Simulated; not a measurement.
# CaO (Lime): vibrational, elastic and dielectric response, part 3 of 4

The task, for CaO (Lime): relax the cell, relax to small forces and stress, compute the phonons at Γ and, if it has a gap, its response to an electric field and compute the elastic constants.

DFT LDA, scalar-relativistic, plane waves, PAW. The steps go on from the part before.

## 4. Tight relaxation for the response runs

Response functions are second derivatives at a minimum, so forces and stress are first brought close to zero on the mesh and occupations that the response runs use.

The input, input.yaml:

```yaml
crystal:
  lattice:
    - [0.0, 2.3539509275, 2.3539509275]
    - [2.3539509275, 0.0, 2.3539509275]
    - [2.3539509275, 2.3539509275, 0.0]
  atoms:
    - { symbol: Ca, position: [0.0, 0.0, 0.0] }
    - { symbol: O, position: [0.5, 0.5, 0.5] }
basis:
  ecutwfc: 420
kpoints:
  mp_grid: { grid: [8, 8, 8] }
hamiltonian:
  xc: lda
scf:
  occupations: { method: fixed }
output:
  forces: true
  stress: true
  eigenvalues: true
relax:
  adjacent_minimum: "off"
  f_tol: 0.001
  max_steps: 60
  cell: { stress_tol: 0.01 }
```

Started as:

```sh
dft run input.yaml --threads 1 --pin off --max-ram 2560MiB --backend cpu --events-out ev --progress --plain --runs-dir out
```

What it wrote, cut to the lines that bear on the results:

```text
Warning: RAYON_NUM_THREADS=1 ignored (pool sized by the plan → 1); use --threads N
[...]
Pseudopotentials: kind: paw
Pseudopotential: Ca, paw, valence charge 10, recommended cutoff 420 eV (normal), Ca.paw
Pseudopotential: O, paw, valence charge 6, recommended cutoff 420 eV (normal), O.paw
Functional definition: SPW92
[...]
Crystal: 2 atoms, lattice volume = 26.087 Å³
Basis set: ecut = 420 eV, 531 PW (Γ)
[...]
--- Relaxed structure (1 steps of the walk, 1 accepted, 1 SCFs on fresh bases) ---
  F+E_penalty+E_count = -2331.63976744 eV   max|allowed force component| = 1.308e-29 eV/Å   (the final SCF, on the basis selected at the relaxed cell)
  cell:  # Å, volume = 26.0869 Å³
    - [0.0, 2.3539509275, 2.3539509275]
    - [2.3539509275, 0.0, 2.3539509275]
    - [2.3539509275, 2.3539509275, 0.0]
  atoms:
    - { symbol: Ca, position: [0.0, 0.0, 0.0] }
    - { symbol: O, position: [0.5, 0.5, 0.5] }
```

It took 2.8 s on 1 thread of an Arm CPU, shared host; peak memory 0.25 GiB.

Relaxation path:

```
step  energy from step 1 (eV/cell)  largest force component (eV/Å)  pressure (GPa)  volume (Å³)
   1                        0.0000                          0.0000           -0.01        26.09
   2                        0.0000                          0.0000           -0.01        26.09
```

Step 1 is the start. Step 2 repeats the geometry before it on a plane-wave basis chosen anew for that cell, so its energy need not be comparable with the rows above.

Lengths and angles in the start's conventional setting:

|  | before | after | change |
| --- | --- | --- | --- |
| a (Å) | 4.708 | 4.708 | 0.0 % |
| b (Å) | 4.708 | 4.708 | 0.0 % |
| c (Å) | 4.708 | 4.708 | 0.0 % |
| volume (Å³/atom) | 13.04 | 13.04 | 0.0 % |
| shortest distance (Å) | 2.354 | 2.354 | 0.0 % |
| space group (0.01 Å) | Fm-3m | Fm-3m | same |

The run keeps the 48 symmetry operations of the start, so it could not have lowered the symmetry.

## 5. Phonons at the zone centre

input.yaml: that of step 4 with these lines changed.

```diff
@@ -17,9 +17,7 @@
 output:
-  forces: true
-  stress: true
   eigenvalues: true
-relax:
-  adjacent_minimum: "off"
-  f_tol: 0.001
-  max_steps: 60
-  cell: { stress_tol: 0.01 }
+phonons:
+  method: dfpt
+  dielectric: true
+  rigid_motions: translations
+  eigenvectors: true
```

Started as:

```sh
dft run input.yaml --threads 1 --pin off --max-ram 2560MiB --backend cpu --events-out ev --progress --plain --runs-dir out
```

What it wrote:

```text
Warning: RAYON_NUM_THREADS=1 ignored (pool sized by the plan → 1); use --threads N
[... 7 set-up lines as earlier in the session ...]
Crystal: 2 atoms, lattice volume = 26.087 Å³
Basis set: ecut = 420 eV, 531 PW (Γ), exchange–correlation on 48×48×48 points (8 copies of the dense FFT grid, shifted against one another)
Bands: 12, of which v1, the nominal top of the filled ones, is band 8 counted from 1 (7 counted from 0)
[... 1 set-up line as earlier in the session ...]
k-points: 59 of 512 (irreducible under 8 space group operations, time reversal used)
[... 10 set-up lines as earlier in the session ...]
SCF iter   1: F=—  HF=-2331.659069 eV  |F-HF|=—  |Δ(HF+E_count)|=         —  Δρ=1.71e-2  dr2=7.32e-2  ethr=1.77e-3  ⟨swp⟩=4.7  Hψ=4215  notcnv=0  defer=16
preconditioner: auto → none  [insulator: Δε(μ)=3.188 eV  Ē_g=18.035 eV  n_scr=8 (ndim 8)  ℏωp=27.2 eV  f_vac=0.000  ε∞_Penn≈3.3]
SCF iter   2: F=—  HF=-2331.651672 eV  |F-HF|=—  |Δ(HF+E_count)|=   7.40e-3  Δρ=1.52e-2  dr2=4.67e-2  ethr=4.58e-4  ⟨swp⟩=2.0  Hψ=1518  notcnv=0  defer=99
SCF iter   3: F=—  HF=-2331.640075 eV  |F-HF|=—  |Δ(HF+E_count)|=   1.16e-2  Δρ=2.55e-3  dr2=9.99e-4  ethr=2.92e-4  ⟨swp⟩=2.0  Hψ=1009  notcnv=0  defer=112
SCF iter   4: F=—  HF=-2331.639774 eV  |F-HF|=—  |Δ(HF+E_count)|=   3.00e-4  Δρ=4.77e-4  dr2=1.48e-5  ethr=6.24e-6  ⟨swp⟩=2.8  Hψ=1246  notcnv=0  defer=114
SCF iter   5: F=—  HF=-2331.639770 eV  |F-HF|=—  |Δ(HF+E_count)|=   4.79e-6  Δρ=1.07e-4  dr2=2.44e-6  ethr=9.28e-8  ⟨swp⟩=2.0  Hψ=1178  notcnv=0  defer=4
SCF iter   6: F=—  HF=-2331.639769 eV  |F-HF|=—  |Δ(HF+E_count)|=   9.90e-7  Δρ=1.07e-5  dr2=1.83e-8  ethr=1.52e-8  ⟨swp⟩=3.0  Hψ=1180  notcnv=0
SCF iter   7: F=—  HF=-2331.639768 eV  |F-HF|=—  |Δ(HF+E_count)|=   4.03e-7  Δρ=7.40e-7  dr2=5.50e-11  ethr=1.00e-12  ⟨swp⟩=5.3  Hψ=3842  notcnv=0
SCF iter   8: F=-2331.639768 eV  HF=-2331.639768 eV  |F-HF|=4.55e-13  |Δ(HF+E_count)|=  1.64e-11  Δρ=2.77e-8  dr2=1.19e-13  ethr=1.00e-12  ⟨swp⟩=4.0  Hψ=2763  notcnv=0
SCF 1 converged in 8 iterations: F = -2331.639768 eV  dr2 = 1.19e-13
DFPT response loops at Γ: preconditioner auto → none (the input reference at scf.mixing.eps_inf says where Resta's filter doesn't serve); β = 0.50; Broyden in place of MSR1
── the response to a field inside a basis, on 8×8×8 k-points: an SCF that follows is theirs, and a resumed run solves both again ──
Bands: 9, of which v1, the nominal top of the filled ones, is band 8 counted from 1 (7 counted from 0)
k-points: 60 of 512 (irreducible under 12 space group operations)
[... 2 set-up lines as earlier in the session ...]
Eigensolver: Dense (60 Hₖ)
SCF iter   1: F=—  HF=-2331.644032 eV  |F-HF|=—  |Δ(HF+E_count)|=         —  Δρ=8.41e-4  dr2=2.71e-5  ethr=1.00e-1
preconditioner: auto → none  [insulator: Δε(μ)=3.662 eV  Ē_g=16.154 eV  n_scr=8 (ndim 8)  ℏωp=27.2 eV  f_vac=0.000  ε∞_Penn≈3.8]
SCF iter   2: F=—  HF=-2331.644028 eV  |F-HF|=—  |Δ(HF+E_count)|=   3.94e-6  Δρ=4.04e-4  dr2=1.55e-5  ethr=1.69e-7
SCF iter   3: F=—  HF=-2331.644028 eV  |F-HF|=—  |Δ(HF+E_count)|=   1.02e-7  Δρ=2.69e-4  dr2=9.40e-6  ethr=9.66e-8
SCF iter   4: F=-2331.644026 eV  HF=-2331.644026 eV  |F-HF|=3.13e-9  |Δ(HF+E_count)|=   2.22e-6  Δρ=2.19e-5  dr2=3.57e-8  ethr=5.88e-8
SCF 1 converged in 4 iterations: F = -2331.644026 eV  dr2 = 3.57e-8
DFPT response loops at Γ: mixed as the last ones told, above
SCF converged after 8 iterations
Free energy (F): -2331.639768 eV
Harris-Foulkes:  -2331.639768 eV  (|F-HF|=4.55e-13)
Internal energy: -2331.639768 eV  (E = F + TS)
E sigma→0 (E₀):  -2331.639768 eV
Fermi energy:    7.994775 eV
--- Per-component energies (eV) ---
  E_band       = -91.621033
  E_kinetic    = 455.924026
  E_local      = -860.146502  (includes V_loc(G=0)·N_el)
  E_nonlocal   = 117.007213
  E_hartree    = 282.468947
  E_xc         = -210.280412
  E_vxc        = -266.606713  (∫ρ·V_xc dr)
  E_paw        = -963.426019  (= ΣΔE_a)
  E_vpaw       = -102.739445  (= ΣTr[D̂ρ^β])
  E_aug_tail   = 0.002488  (compensation charges beyond the density's cutoff)
  E_ewald      = -1153.569597
  E_core_change = 0.380087  (= ΣΔE_core)
  E_smearing   = -0.000000  (= −TS)
  E_closure    = -0.000000  (closes the sum)
  Σ components = -2331.639768   (vs F -2331.639768, Δ=0.00e0)
--- Band table (eV; the first three rows and the last of 59) ---
  k-point 0: bands = ["-28.9087", "-9.8520", "-9.8520", "-9.8520", "-7.3324", "7.9948", "7.9948", "7.9948", "13.0830", "14.2648", "14.2648", "14.2648"]
  k-point 1: bands = ["-28.8878", "-10.1511", "-9.8617", "-9.8617", "-7.0269", "7.4269", "7.7558", "7.7558", "13.7761", "14.2286", "14.5553", "14.5553"]
  k-point 2: bands = ["-28.8369", "-10.7076", "-9.8848", "-9.8848", "-6.4520", "6.3513", "7.2496", "7.2496", "14.3158", "15.2637", "15.3212", "15.3212"]
  k-point 58: bands = ["-28.7196", "-10.4365", "-10.3942", "-10.3942", "-6.5536", "6.5878", "6.9274", "6.9274", "14.3827", "14.3827", "16.8154", "17.9650"]
--- Phonons (Γ-DFPT): 2 representative perturbations + reference, on 59 of 512 k-points (Σ response iterations 6) ---
  k mesh reduced under 8 symmetry operations, with k and −k counted as one. Each operation leaves every solved perturbation unchanged. A smaller set is not considered because the run solves the response to a homogeneous field
  ASR residual: 2.680e-5 → 0.000e0 eV/Å²; symmetrization residual: 1.280e-6 eV/Å²
  ASR residual per site (eV/Å²): 2.68e-5 1.55e-5
  Γ frequencies (cm⁻¹): 0.00 0.00 0.00 290.37 290.37 290.37
  ε∞ (high-frequency dielectric tensor):
        3.880892     0.000000     0.000000
        0.000000     3.880892     0.000000
        0.000000     0.000000     3.880892
  ε⁰ (static dielectric tensor: ions relaxed, cell fixed):
       14.913212     0.000000    -0.000000
        0.000000    14.913212     0.000000
       -0.000000     0.000000    14.913212
  ε⁰ − ε∞ (ionic part):
       11.032320     0.000000    -0.000000
        0.000000    11.032320     0.000000
       -0.000000     0.000000    11.032320
  softest optical mode at Γ: 290.37 cm⁻¹; the repairs (sum rule, projections) moved no ω² at Γ by more than (0.63 cm⁻¹)²
  Born effective charges Z* (e; rows j = field, columns β = displacement):
    site 0:
         2.37461    0.00000    0.00000
        -0.00000    2.37461    0.00000
        -0.00000    0.00000    2.37461
    site 1:
        -2.37461   -0.00000   -0.00000
         0.00000   -2.37461   -0.00000
         0.00000   -0.00000   -2.37461
  Z* charge neutrality: 6.208e-4 e pre-enforcement
  solved inside a basis spanned on kpoints, on 8×8×8 k-points, its susceptibility summed on 12×12×12: ε∞ is read to err by 9.0e-3, Z* by 1.1e-2 e (field_mesh: kpoints solves on kpoints); Z* is corrected for what the basis lacks
  optical modes at Γ without the LO–TO term, one row a degenerate level:
      ω (cm⁻¹)  modes    IR ((D/Å)²/amu)
        290.37      3            34.1314
  optical modes at Γ + LO–TO along q̂ = [1.0000, 0.0000, 0.0000]:
      ω (cm⁻¹)  modes    IR ((D/Å)²/amu)
        290.37      2            22.7543
        569.21      1            11.3771
  optical modes at Γ + LO–TO along q̂ = [0.0000, 1.0000, 0.0000]:
      ω (cm⁻¹)  modes    IR ((D/Å)²/amu)
        290.37      2            22.7543
        569.21      1            11.3771
  optical modes at Γ + LO–TO along q̂ = [0.0000, 0.0000, 1.0000]:
      ω (cm⁻¹)  modes    IR ((D/Å)²/amu)
        290.37      2            22.7543
        569.21      1            11.3771
```

Run time: 36 s. Hardware: 1 thread of an Arm CPU, shared host; peak memory 0.36 GiB.

Optical levels at the zone centre, without the three acoustic modes and without the macroscopic field of LO modes (i: imaginary):

```tsv
cm⁻¹	THz	modes	IR intensity ((D/Å)²/amu)
290	8.71	3	34.13
```

Displacements in the lowest optical mode (290 cm⁻¹), eigenvector over the root of the mass, scaled so that the longest move is 1. It is one member of a degenerate level, so its direction within the level is arbitrary.

```tsv
atom	x	y	z
Ca1	0.00	0.00	0.40
O2	0.00	0.00	-1.00
```

Diagonal Born charges in e, distinct sites:

```tsv
atom	Z*xx	Z*yy	Z*zz	mean
Ca1	2.37	2.37	2.37	2.37
O2	-2.37	-2.37	-2.37	-2.37
```

Each polar mode adds Δε = (4.92064×10⁷/V)·S/ν² along x (S its oscillator strength in e²/amu, ν in cm⁻¹, V = 26.09 Å³):

```tsv
ν (cm⁻¹)	S_xx	Δε
290.4	0.4931	11.03
```

The sum is 11.03; with ε∞,xx = 3.88 that makes 14.91, and the run's static tensor has 14.91.

For a wave vector along x the longitudinal modes lie at 569 cm⁻¹. The Lyddane–Sachs–Teller product Π(ν_LO/ν_TO)² = 3.84 matches ε0/ε∞ = 3.84.

[end of part 3 of 4]
